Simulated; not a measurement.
**AlN: slide and opening across a plane**

Aim: map the energy of AlN (P6_3mc, No. 186; 8 atoms in the cell) over two coordinates, and find its wells, ridges and stiffness.

Program: an electronic-structure code. Level of theory: DFT PBEsol, scalar-relativistic, plane waves, PAW. These are calculated values, not measurements.

14 further runs of the same task are left out: 1 that didn't finish, 13 set aside as unsound or not needed.

**Experimental background.**

A printed reference work, monograph reports, for a bulk crystal of AlN: lattice constant a 3.11197 ± 0.00002 Å.

“Self-assembly of well-separated AlN nanowires directly on sputtered metallic TiN films”, 2019, arxiv:1910.07391 quotes, for a bulk crystal of AlN: lattice constant c 4.9808 Å.

The runs below are set against these values where they give the same quantity.

### Step 1. The system as given

Symmetry: P6_3mc, No. 186, hexagonal system. The conventional cell has a = 3.111 Å, b = 3.111 Å, c = 4.978 Å, α = 90.00°, β = 90.00°, γ = 120.00°. Al (site symmetry 3m) has 4 N at 1.89 to 1.92 Å as nearest neighbours. Around N (site symmetry 3m) lie 4 Al at 1.89 to 1.92 Å.

As a file:

```cif
data_structure
_symmetry_space_group_name_H-M 'P 1'
_symmetry_Int_Tables_number 1
_cell_length_a 3.1110
_cell_length_b 3.1110
_cell_length_c 4.9780
_cell_angle_alpha 90.000
_cell_angle_beta 90.000
_cell_angle_gamma 120.000
_cell_volume 41.72
loop_
_atom_site_label
_atom_site_type_symbol
_atom_site_fract_x
_atom_site_fract_y
_atom_site_fract_z
_atom_site_occupancy
Al1 Al 0.33333 0.66667 0.00000 1
Al2 Al 0.66667 0.33333 0.50000 1
N1 N 0.33333 0.66667 0.38500 1
N2 N 0.66667 0.33333 0.88500 1
```

Source of the structure: the Crystallography Open Database.

### Step 2. A first look at the start

input.yaml

```yaml
crystal:
  lattice:
    - [3.1110021516, 0.0, 0.0]
    - [-1.5555010758, 2.6942068945, 0.0]
    - [0.0, 0.0, 4.978]
  atoms:
    - { symbol: Al, position: [0.3333333333, 0.6666666667, 0.0] }
    - { symbol: Al, position: [0.6666666667, 0.3333333333, 0.5] }
    - { symbol: "N", position: [0.3333333333, 0.6666666667, 0.385] }
    - { symbol: "N", position: [0.6666666667, 0.3333333333, 0.885] }
basis:
  ecutwfc: 520.0
kpoints:
  mp_grid: { grid: [6, 6, 4] }
hamiltonian:
  xc: pbesol
scf:
  occupations: { method: gaussian, width: 0.1 }
output:
  forces: true
  stress: true
  eigenvalues: true
```

Run with:

```sh
dft run input.yaml --threads 2 --pin off --max-ram 4096MiB --backend cpu --events-out ev --progress --plain --runs-dir out
```

Output, shortened:

```text
Warning: RAYON_NUM_THREADS=2 ignored (pool sized by the plan → 2); use --threads N
[...]
Pseudopotentials: kind: paw
Pseudopotential: Al, paw, valence charge 3, recommended cutoff 420 eV (normal), Al.paw
Pseudopotential: N, paw, valence charge 5, recommended cutoff 420 eV (normal), N.paw
Functional definition: PBEsol
[...]
Crystal: 4 atoms, lattice volume = 41.724 Å³
Basis set: ecut = 520 eV, 1105 PW (Γ), exchange–correlation on 48×48×80 points (8 copies of the dense FFT grid, shifted against one another)
Bands: 12, of which v1, the nominal top of the filled ones, is band 8 counted from 1 (7 counted from 0)
Symmetry: 12 space group operations
Space group: P63mc (ITA 186), of the structure as read, at distance tolerance 3.5e-5 Å
k-points: 21 of 144 (time reversal used)
[...]
SCF iter   1: F=—  HF=-1811.935832 eV  |F-HF|=—  |Δ(HF+E_count)|=         —  Δρ=1.02e-2  dr2=4.65e-2  ethr=1.77e-3  ⟨swp⟩=5.2  Hψ=1600  notcnv=0
[...]
SCF iter   6: F=-1811.922591 eV  HF=-1811.922591 eV  |F-HF|=8.64e-12  |Δ(HF+E_count)|=  4.00e-10  Δρ=2.53e-7  dr2=1.72e-11  ethr=5.32e-12  ⟨swp⟩=1.2  Hψ=774  notcnv=0
[...]
SCF converged after 6 iterations
Free energy (F): -1811.922591 eV
[...]
E sigma→0 (E₀):  -1811.922591 eV
Fermi energy:    9.158393 eV
[...]
--- Forces (eV/Å), atoms counted from 1 ---
  atom   1  Al     0.00000000    -0.00000000     0.17545868
  atom   2  Al     0.00000000     0.00000000     0.17545868
  atom   3  N      0.00000000     0.00000000    -0.17546509
  atom   4  N      0.00000000    -0.00000000    -0.17546509
[...]
--- Stress (GPa, compression-positive) ---
        1.224241      -0.000000       0.000000
        0.000000       1.224241       0.000000
        0.000000       0.000000      -0.767336
  P = ⅓ Tr σ = 0.5604 GPa (5.604 kbar)
--- Band table (eV; the first three rows and the last of 21) ---
  k-point 0: bands = ["-8.0978", "-5.9143", "1.0317", "6.1712", "6.1712", "6.8266", "6.8266", "7.1209", "11.1958", "13.6454", "17.6171", "18.0979"]
[...]
```

Run time: 0.51 s. Hardware: 2 threads of Intel Xeon 6975P-C (Granite Rapids), shared host; peak memory 0.35 GiB.

Read-out: pressure 0.6 GPa, largest force 0.18 eV/Å, gap on this mesh 4.07 eV. By this gap the next run takes a mesh of 9×9×6 and a smearing of 0.02 eV.

### Step 3. Full relaxation

input.yaml, as its differences from that of step 2:

```diff
@@ -13,3 +13,3 @@
 kpoints:
-  mp_grid: { grid: [6, 6, 4] }
+  mp_grid: { grid: [9, 9, 6] }
 hamiltonian:
@@ -17,3 +17,3 @@
 scf:
-  occupations: { method: gaussian, width: 0.1 }
+  occupations: { method: gaussian, width: 0.02 }
 output:
@@ -22 +22,10 @@
   eigenvalues: true
+  write_density: true
+  write_potential: true
+  elf: true
+  volumetric_format: npy
+relax:
+  adjacent_minimum: "off"
+  f_tol: 0.005
+  max_steps: 80
+  cell: { stress_tol: 0.05 }
```

Run with:

```sh
dft run input.yaml --threads 2 --pin off --max-ram 4096MiB --backend cpu --events-out ev --progress --plain --runs-dir out
```

Output, shortened:

```text
Warning: RAYON_NUM_THREADS=2 ignored (pool sized by the plan → 2); use --threads N
[...]
[... 4 set-up lines as earlier in the session ...]
[...]
Crystal: 4 atoms, lattice volume = 41.724 Å³
Basis set: ecut = 520 eV, 1105 PW (Γ), exchange–correlation on 48×48×80 points (8 copies of the dense FFT grid, shifted against one another)
Bands: 12, of which v1, the nominal top of the filled ones, is band 8 counted from 1 (7 counted from 0)
[... 2 set-up lines as earlier in the session ...]
k-points: 48 of 486 (time reversal used)
[...]
  P = ⅓ Tr σ = 0.0031 GPa (0.031 kbar)
--- Band table (eV; the first three rows and the last of 48) ---
  k-point 0: bands = ["-8.1115", "-5.9359", "0.9963", "6.1625", "6.1625", "6.8163", "6.8163", "7.0404", "11.1365", "13.5809", "17.5267", "18.0541"]
[...]
--- Relaxed structure (4 steps of the walk, 4 accepted, 1 SCFs on fresh bases) ---
  F+E_penalty+E_count = -1811.92682284 eV   max|allowed force component| = 4.961e-4 eV/Å   (the final SCF, on the basis selected at the relaxed cell)
  cell:  # Å, volume = 41.8456 Å³
    - [3.1137929129382664, 0.0, -1.4395635291579198e-35]
    - [-1.5568964564691332, 2.6966237647284856, 1.3431310578851294e-35]
    - [-2.3034851468941278e-35, 1.1517425734470639e-35, 4.983555455903341]
  atoms:
    - { symbol: Al, position: [0.33333333333333337, 0.6666666666666667, 0.0015028734116663697] }
    - { symbol: Al, position: [0.6666666666666666, 0.33333333333333337, 0.5015028734116664] }
    - { symbol: N, position: [0.33333333333333337, 0.6666666666666667, 0.3834971265883337] }
    - { symbol: N, position: [0.6666666666666666, 0.33333333333333337, 0.8834971265883336] }
```

Wall time 5.7 s (2 threads of Intel Xeon 6975P-C (Granite Rapids), shared host); peak memory 0.41 GiB.

Step by step:

```csv
step,E - E(step 1) (eV/cell),largest force component (eV/Å),pressure (GPa),volume (Å³)
1,0.0000,0.1766,0.57,41.72
2,-0.0013,0.1323,0.29,41.78
3,-0.0028,0.0156,0.21,41.80
4,-0.0029,0.0005,0.00,41.85
5,-0.0029,0.0005,0.00,41.85
```

Step 1 is the start. Step 5 repeats the geometry before it on a plane-wave basis chosen anew for that cell, so its energy need not be comparable with the rows above.

|  | before | after | change |
| --- | --- | --- | --- |
| a (Å) | 3.111 | 3.114 | +0.1 % |
| b (Å) | 3.111 | 3.114 | +0.1 % |
| c (Å) | 4.978 | 4.984 | +0.1 % |
| volume (Å³/atom) | 10.43 | 10.46 | +0.3 % |
| shortest distance (Å) | 1.885 | 1.891 | +0.3 % |
| space group (0.01 Å) | P6_3mc | P6_3mc | same |

Forces and stress were held to the start's 12 operations: a distortion of lower symmetry was not tested.

Density in a lattice plane of the grid's cell (edges 3.11 and 4.98 Å, at 0.333 of the third edge), which holds Al and N.

Ten even steps from ' ' (0.06 e/Å³) to '@' (3.58 e/Å³):
```
          ..::==##%%%%**--..
..        ..::++@@@@@@##==::
          ..::++%%@@@@##==..
            ..--**####++::..
            ....------::..  
              ..........    
                            
                            
                            
                            
  ........                  
............                
  ........                  
                            
                            
                            
                            
                            
              ............  
            ..::--====--::..
```
Columns run along the first of these edges and rows up along the second, over one cell in 14 and 20 even steps from the bottom left corner. Atoms in the plane (fractional): Al at (0.67, 0.50), N at (0.67, 0.88).

ELF in the same plane.

Values, 12 rows by 8 columns:
```
0.73 0.22 0.37 0.81 0.80 0.25 0.47 0.84
0.63 0.18 0.29 0.73 0.78 0.39 0.55 0.80
0.40 0.10 0.15 0.54 0.80 0.86 0.86 0.75
0.17 0.09 0.10 0.25 0.59 0.76 0.74 0.47
0.27 0.33 0.32 0.22 0.07 0.04 0.05 0.10
0.64 0.66 0.66 0.56 0.06 0.04 0.03 0.18
0.73 0.73 0.73 0.68 0.23 0.02 0.02 0.43
0.63 0.67 0.66 0.57 0.31 0.08 0.11 0.41
0.39 0.53 0.50 0.33 0.16 0.09 0.09 0.19
0.17 0.27 0.25 0.15 0.12 0.13 0.12 0.12
0.26 0.11 0.14 0.33 0.52 0.59 0.58 0.47
0.66 0.16 0.28 0.75 0.83 0.78 0.80 0.82
```
Columns run along the first of these edges and rows up along the second, over one cell in 8 and 12 even steps from the bottom left corner. Atoms in the plane (fractional): Al at (0.67, 0.50), N at (0.67, 0.88).

Both are smooth fields of the valence electrons: close to the nuclei they are not physical.

Outside the cores ELF peaks at 0.89 on the N–Al line, 0.8 Å from N.

### Step 4. Reference run: the relaxed cell repeated 2 times

input.yaml

```yaml
crystal:
  lattice:
    - [-3.1137929129, 0.0, 0.0]
    - [-1.5568964565, -2.6966237647, 0.0]
    - [0.0, 0.0, 9.9671109118]
  atoms:
    - { symbol: Al, position: [0.3333333333, 0.3333333333, 0.0007514367] }
    - { symbol: Al, position: [0.3333333333, 0.3333333333, 0.5007514367] }
    - { symbol: Al, position: [0.6666666667, 0.6666666667, 0.2507514367] }
    - { symbol: Al, position: [0.6666666667, 0.6666666667, 0.7507514367] }
    - { symbol: "N", position: [0.3333333333, 0.3333333333, 0.1917485633] }
    - { symbol: "N", position: [0.3333333333, 0.3333333333, 0.6917485633] }
    - { symbol: "N", position: [0.6666666667, 0.6666666667, 0.4417485633] }
    - { symbol: "N", position: [0.6666666667, 0.6666666667, 0.9417485633] }
basis:
  ecutwfc: 520.0
kpoints:
  mp_grid: { grid: [8, 8, 3] }
hamiltonian:
  xc: pbesol
scf:
  occupations: { method: gaussian, width: 0.05 }
output:
  forces: true
  stress: true
  eigenvalues: true
```

Run with:

```sh
dft run input.yaml --threads 2 --pin off --max-ram 4096MiB --backend cpu --events-out ev --progress --plain --runs-dir out
```

Output, shortened:

```text
[...]
SCF converged after 6 iterations
Free energy (F): -3623.853526 eV
[...]
E sigma→0 (E₀):  -3623.853526 eV
Fermi energy:    9.088471 eV
[...]
--- Forces (eV/Å), atoms counted from 1 ---
  atom   1  Al    -0.00000000    -0.00000000     0.00041890
  atom   2  Al    -0.00000000    -0.00000000     0.00041890
  atom   3  Al     0.00000000     0.00000000     0.00041890
  atom   4  Al     0.00000000     0.00000000     0.00041890
  atom   5  N      0.00000000     0.00000000    -0.00041174
  atom   6  N      0.00000000     0.00000000    -0.00041174
  atom   7  N     -0.00000000    -0.00000000    -0.00041174
  atom   8  N     -0.00000000    -0.00000000    -0.00041174
[...]
--- Stress (GPa, compression-positive) ---
        0.002349       0.000000      -0.000000
        0.000000       0.002349      -0.000000
        0.000000       0.000000       0.003188
  P = ⅓ Tr σ = 0.0026 GPa (0.026 kbar)
--- Band table (eV; the first three rows and the last of 20) ---
  k-point 0: bands = ["-8.1115", "-7.2152", "-7.2152", "-5.9359", "0.9963", "3.6820", "3.6820", "6.1625", "6.1625", "6.4798", "6.4798", "6.4798", "6.4798", "6.8164", "6.8164", "7.0404", "11.1365", "13.3960", "13.3960", "13.5809", "17.2376", "17.2376", "17.5267"]
[...]
```

Wall time 1.4 s (2 threads of Intel Xeon 6975P-C (Granite Rapids), shared host); peak memory 0.36 GiB.

### Step 5. Plan of the scan

Rigid slide and opening across a plane, one cut a cell; the plane is (0 0 1) of the conventional cell, and the faces at the cut hold Al and N.

First coordinate, slide along 0 a1 + a2 (3.114 Å): 12 values from 0.000 to 0.917, periodic. Second coordinate, opening across the cut: 7 values from −0.3 to 3.2 Å.

Nothing else is relaxed (rigid halves). Energies count from the perfect crystal. Points are written as (first, second).

Of the runs on the grid, 8 are shown in the steps below; the others differ only in the two coordinates.

### Step 6. Point (0.500, 3.2 Å)

input.yaml

```yaml
crystal:
  lattice:
    - [-3.1137929129, 0.0, 0.0]
    - [-1.5568964565, -2.6966237647, 0.0]
    - [-0.7784482282, -1.3483118823, 13.1671109118]
  atoms:
    - { symbol: Al, position: [0.3333333333, -0.0090069948, 0.6846806562] }
    - { symbol: Al, position: [0.3333333333, 0.1802355615, 0.3061955436] }
    - { symbol: Al, position: [0.6666666667, 0.608190173, 0.1169529873] }
    - { symbol: Al, position: [0.6666666667, 0.4189476167, 0.4954380999] }
    - { symbol: "N", position: [0.3333333333, 0.2971885489, 0.072289569] }
    - { symbol: "N", position: [0.3333333333, 0.1079459926, 0.4507746816] }
    - { symbol: "N", position: [0.6666666667, 0.535900604, 0.2615321253] }
    - { symbol: "N", position: [0.6666666667, 0.3466580477, 0.6400172378] }
basis:
  ecutwfc: 520.0
kpoints:
  mp_grid: { grid: [8, 8, 3] }
hamiltonian:
  xc: pbesol
scf:
  occupations: { method: gaussian, width: 0.05 }
output:
  forces: true
  stress: true
  eigenvalues: true
```

Run with:

```sh
dft run input.yaml --threads 2 --pin off --max-ram 4096MiB --backend cpu --events-out ev --progress --plain --runs-dir out
```

Output, shortened:

```text
Warning: crystal.symmetry: narrowed to the stabiliser of the k-point mesh — unitary ops 2 → 1; excluded 1 operation that carries a point of the 8×8×3 mesh (shift [0, 0, 0]) off the mesh (the run samples exactly the mesh kpoints.mp_grid names, as under crystal.symmetry.detect: false, and [...]
Warning: RAYON_NUM_THREADS=2 ignored (pool sized by the plan → 2); use --threads N
[...]
[... 4 set-up lines as earlier in the session ...]
[...]
Crystal: 8 atoms, lattice volume = 110.561 Å³
Basis set: ecut = 520 eV, 2963 PW (Γ), exchange–correlation on 48×48×200 points (8 copies of the dense FFT grid, shifted against one another)
Bands: 24, of which v1, the nominal top of the filled ones, is band 16 counted from 1 (15 counted from 0)
Symmetry: 1 space group operations
k-points: 98 of 192 (time reversal used)
[...]
SCF iter  18: F=-3619.903343 eV  HF=-3619.903343 eV  |F-HF|=2.15e-8  |Δ(HF+E_count)|=   1.37e-8  Δρ=2.27e-6  dr2=2.87e-8  ethr=3.13e-10  ⟨swp⟩=12.0  Hψ=12280  notcnv=0
[...]
SCF converged after 18 iterations
Free energy (F): -3619.903343 eV
[...]
E sigma→0 (E₀):  -3619.898624 eV
Entropy (-TS):   -0.009437 eV (-1.180 meV/atom)
Fermi energy:    5.279958 eV
[...]
--- Forces (eV/Å), atoms counted from 1 ---
  atom   1  Al     0.00039979    -0.00024373    -0.31951964
  atom   2  Al    -0.00002741     0.00000361    -1.32090344
  atom   3  Al    -0.00009181     0.00005691    -2.04745300
  atom   4  Al    -0.00013934     0.00008884    -1.39813089
  atom   5  N      0.00076023    -0.00044870     1.52926083
  atom   6  N     -0.00016962     0.00012363     1.21430879
  atom   7  N     -0.00008709     0.00004995     1.35370662
  atom   8  N     -0.00064517     0.00037023     0.98868429
[...]
--- Stress (GPa, compression-positive) ---
       -1.748217      -0.008424       0.005900
       -0.008424      -1.758032      -0.003372
        0.005900      -0.003368      -0.190326
  P = ⅓ Tr σ = -1.2322 GPa (-12.322 kbar)
--- Band table (eV; the first three rows and the last of 98) ---
[... band rows left out ...]
[...]
```

It took 16 s on 2 threads of Intel Xeon 6975P-C (Granite Rapids), shared host; peak memory 0.61 GiB.

On the map this point reads 7537 mJ/m².

### Step 7. Grid point (0.333, 1.2 Å)

input.yaml

```yaml
crystal:
  lattice:
    - [-3.1137929129, 0.0, 0.0]
    - [-1.5568964565, -2.6966237647, 0.0]
    - [-0.5189654855, -0.8988745882, 11.1671109118]
  atoms:
    - { symbol: Al, position: [0.3333333333, 0.064231617, 0.8073051491] }
    - { symbol: Al, position: [0.3333333333, 0.2129885484, 0.3610343548] }
    - { symbol: Al, position: [0.6666666667, 0.6207003474, 0.1378989577] }
    - { symbol: Al, position: [0.6666666667, 0.471943416, 0.584169752] }
    - { symbol: "N", position: [0.3333333333, 0.3049211869, 0.0852364394] }
    - { symbol: "N", position: [0.3333333333, 0.1561642555, 0.5315072336] }
    - { symbol: "N", position: [0.6666666667, 0.5638760545, 0.3083718365] }
    - { symbol: "N", position: [0.6666666667, 0.4151191231, 0.7546426307] }
basis:
  ecutwfc: 520.0
kpoints:
  mp_grid: { grid: [8, 8, 3] }
hamiltonian:
  xc: pbesol
scf:
  occupations: { method: gaussian, width: 0.05 }
output:
  forces: true
  stress: true
  eigenvalues: true
```

Run with:

```sh
dft run input.yaml --threads 2 --pin off --max-ram 4096MiB --backend cpu --events-out ev --progress --plain --runs-dir out
```

Output, shortened:

```text
Warning: RAYON_NUM_THREADS=2 ignored (pool sized by the plan → 2); use --threads N
[...]
[... 4 set-up lines as earlier in the session ...]
[...]
Crystal: 8 atoms, lattice volume = 93.767 Å³
Basis set: ecut = 520 eV, 2513 PW (Γ), exchange–correlation on 48×48×180 points (8 copies of the dense FFT grid, shifted against one another)
Bands: 24, of which v1, the nominal top of the filled ones, is band 16 counted from 1 (15 counted from 0)
[... 1 set-up line as earlier in the session ...]
Space group: P1 (ITA 1), of the structure as read, at distance tolerance 4.5e-5 Å
k-points: 98 of 192 (time reversal used)
[...]
SCF converged after 7 iterations
Free energy (F): -3621.219794 eV
[...]
E sigma→0 (E₀):  -3621.219794 eV
Entropy (-TS):   -0.000000 eV (-0.000 meV/atom)
Fermi energy:    7.499605 eV
[...]
--- Forces (eV/Å), atoms counted from 1 ---
  atom   1  Al    -0.09358431    -0.21647237     0.83484589
  atom   2  Al     0.00287202     0.00506310    -1.25315984
  atom   3  Al    -0.02735452     0.00101683    -2.21626822
  atom   4  Al    -0.01296617    -0.00048016    -1.21396984
  atom   5  N      0.19521862     0.18629759     0.26089332
  atom   6  N     -0.00305897     0.00405892     1.15902078
  atom   7  N      0.01669981     0.01377965     1.30483385
  atom   8  N     -0.07782474     0.00674058     1.12388309
[...]
--- Stress (GPa, compression-positive) ---
       -1.098728      -0.416056       1.229447
       -0.416054      -2.267124       1.120245
        1.229448       1.120252      -8.368739
  P = ⅓ Tr σ = -3.9115 GPa (-39.115 kbar)
--- Band table (eV; the first three rows and the last of 98) ---
[... band rows left out ...]
[...]
```

Run time: 6.5 s. Hardware: 2 threads of Intel Xeon 6975P-C (Granite Rapids), shared host; peak memory 0.55 GiB.

That is 5025 mJ/m² from the zero.

### Step 8. Grid point (0.333, 3.2 Å)

input.yaml

```yaml
crystal:
  lattice:
    - [-3.1137929129, 0.0, 0.0]
    - [-1.5568964565, -2.6966237647, 0.0]
    - [-0.5189654855, -0.8988745882, 13.1671109118]
  atoms:
    - { symbol: Al, position: [0.3333333333, 0.1051064479, 0.6846806562] }
    - { symbol: Al, position: [0.3333333333, 0.2312681521, 0.3061955436] }
    - { symbol: Al, position: [0.6666666667, 0.6276823376, 0.1169529873] }
    - { symbol: Al, position: [0.6666666667, 0.5015206334, 0.4954380999] }
    - { symbol: "N", position: [0.3333333333, 0.3092368103, 0.072289569] }
    - { symbol: "N", position: [0.3333333333, 0.1830751061, 0.4507746816] }
    - { symbol: "N", position: [0.6666666667, 0.5794892916, 0.2615321253] }
    - { symbol: "N", position: [0.6666666667, 0.4533275874, 0.6400172378] }
basis:
  ecutwfc: 520.0
kpoints:
  mp_grid: { grid: [8, 8, 3] }
hamiltonian:
  xc: pbesol
scf:
  occupations: { method: gaussian, width: 0.05 }
output:
  forces: true
  stress: true
  eigenvalues: true
```

Run with:

```sh
dft run input.yaml --threads 2 --pin off --max-ram 4096MiB --backend cpu --events-out ev --progress --plain --runs-dir out
```

Output, shortened:

```text
[...]
SCF converged after 17 iterations
Free energy (F): -3619.903933 eV
[...]
E sigma→0 (E₀):  -3619.899219 eV
Entropy (-TS):   -0.009428 eV (-1.179 meV/atom)
Fermi energy:    5.279964 eV
[...]
--- Forces (eV/Å), atoms counted from 1 ---
  atom   1  Al    -0.00059987    -0.00175512    -0.31837875
  atom   2  Al     0.00000106     0.00004275    -1.32118887
  atom   3  Al    -0.00015271    -0.00011510    -2.04849872
  atom   4  Al    -0.00013841     0.00000848    -1.39815752
  atom   5  N      0.00154390     0.00136783     1.52835143
  atom   6  N     -0.00008473     0.00015284     1.21444849
  atom   7  N      0.00005331     0.00022837     1.35397110
  atom   8  N     -0.00062071     0.00007038     0.98945122
[...]
--- Stress (GPa, compression-positive) ---
       -1.742209      -0.004918       0.012606
       -0.004918      -1.754475       0.011662
        0.012606       0.011665      -0.205469
  P = ⅓ Tr σ = -1.2341 GPa (-12.341 kbar)
--- Band table (eV; the first three rows and the last of 98) ---
  k-point 0: bands = ["-12.2425", "-10.9404", "-9.7309", "-7.8055", "-2.5901", "-0.4769", "1.5533", "1.5534", "1.6326", "2.6776", "2.6776", "3.7987", "3.7987", "4.4045", "4.6439", "5.3959", "5.3959", "8.4106", "9.1649", "10.2421", "11.5668", "12.5103", "13.5277", "13.5279"]
[...]
```

Run time: 16 s. Hardware: 2 threads of Intel Xeon 6975P-C (Granite Rapids), shared host; peak memory 0.6 GiB.

That is 7536 mJ/m² from the zero.

(Continued in part 2 of 2.)
